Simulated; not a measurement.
**I atom: energies up the ladder**

The task, for I atom: energies up the ladder. Spin multiplicity 2.

Program: an electronic-structure code. Level of theory: the levels named in each step. These are calculated values, not measurements.

### Step 1. The starting structure

Structure file:

```xyz
1

I     0.0000    0.0000    0.0000
```

### Step 2. Single point, PBE0/def2-TZVPP

Input file input.yaml:

```yaml
crystal:
  periodic: [false, false, false]
  atoms:
    - { symbol: I, position_ang: [0.0, 0.0, 0.0] }
magnetization:
  spin_polarized: true
  initial_magnetization: 1
basis:
  gaussian: { orbitals: def2-TZVPP }
hamiltonian:
  xc: pbe0
```

Run with:

```
> dft run input.yaml --threads 1 --pin off --max-ram 2560MiB --backend cpu --events-out ev --progress --plain --runs-dir out
```

After this run come: Single point, PBE/def2-TZVPP; Single point, r2SCAN/def2-TZVPP; Single point, B3LYP/def2-TZVPP; Single point, wB97M-V/def2-TZVPP; Single point, B2PLYP/def2-TZVPP; Single point, LDA/def2-TZVPP; Single point, PBE0/def2-SVP; Single point, PBE/def2-SVP; Single point, CCSD(T)/def2-TZVPP; Single point, CCSD(T)/def2-QZVPP.

Before running it: what results should come out? Wanted: energy at CCSD(T)/CBS.

**Answer**, as computed:

```
             quantity         value
energy at CCSD(T)/CBS  -8092.123 eV
```

**Reading.** These totals serve in differences with atoms or fragments at the same level; alone they don't rank the methods. Heavy atoms carry effective core potentials in def2 sets, and spin-orbit coupling is left out.

**Sources of the measured values.**

The electron affinity of the free iodine atom is 3.059 ± 0.002 eV from the photodetachment threshold, a compiled value [1]. Other reference works give 3.06 eV [3] and, as the energy released on attachment, 295.4 kJ/mol [2]; the three agree to within a few meV.

For the first ionisation energy, reference works list 10.451 eV [7], 10.457 eV [8] and, rounded, 10.5 eV [6]. The second of these is an older value, and the first matches the modern one.

The ²P₁/₂ level lies above the ²P₃/₂ ground level by an energy corresponding to the compiled laser emission wavelength of 1315 nm [9], or about 0.94 eV. Photoelectron imaging gives 0.95 eV, read from the separation of two sharp peaks in the detachment of I⁻ formed as a photofragment of the dianion [Pt₂I₈]²⁻ [10].

The compiled enthalpy of formation of the gaseous atom from solid iodine is 106.76 ± 0.04 kJ/mol [4]; another compilation gives 25.5 kcal/mol at 298 K [5], which is the same within rounding. Since the reference state is the solid, this quantity includes half the sublimation enthalpy of I₂ as well as half its bond energy.

The nuclear quadrupole coupling constant of ¹²⁷I in the free atom has a compiled magnitude of 2292.84 MHz [11].

Spin–orbit coupling lowers the ground level by about 0.3 eV relative to the weighted mean of the ²P levels. The measured electron affinity is therefore smaller by about that amount than one calculated without this coupling, the closed-shell anion having no such first-order lowering.

Sources

[1] a printed reference work, on electron affinities of atoms and negative ions
[2] a printed reference work, on lattice energies and thermochemistry of alkali halides
[3] a printed reference work, on ionic bonding in alkali halide molecules
[4] a printed reference work, on thermochemical data of elements and inorganic compounds
[5] a printed reference work, on bond energies and enthalpies of atom formation
[6] a printed reference work, on astronomy appendices with atomic ionization potentials
[7] a printed reference work, on intermolecular forces, bond polarizability and ionization energies
[8] a printed reference work, on electron configurations and ionisation energies of atoms
[9] a printed reference work, on laser types, transitions, wavelengths and operating characteristics
[10] "Photoelectron Imaging Study of the Diplatinum Iodide Dianions [Pt2I6]2– and [Pt2I8]2–" (2022, doi:10.1021/acs.jpca.2c02008)
[11] a printed reference work, on nuclear quadrupole coupling in diatomic halides

Run times: 11 of the runs behind this took 2 to 18 s of wall time each (median 5.6 s), on one thread of AMD EPYC (Zen 3). Of these: PBE0/def2-SVP single point, 2 s; PBE0/def2-TZVPP single point, 3.3 s; PBE/def2-SVP single point, 3.7 s; B3LYP/def2-TZVPP single point, 5.8 s; CCSD(T)/def2-TZVPP single point, 8 s; CCSD(T)/def2-QZVPP single point, 18 s. The times give a sense of scale, and aren't a controlled comparison. The hosts were shared, so the times are rough. The program was a development build.
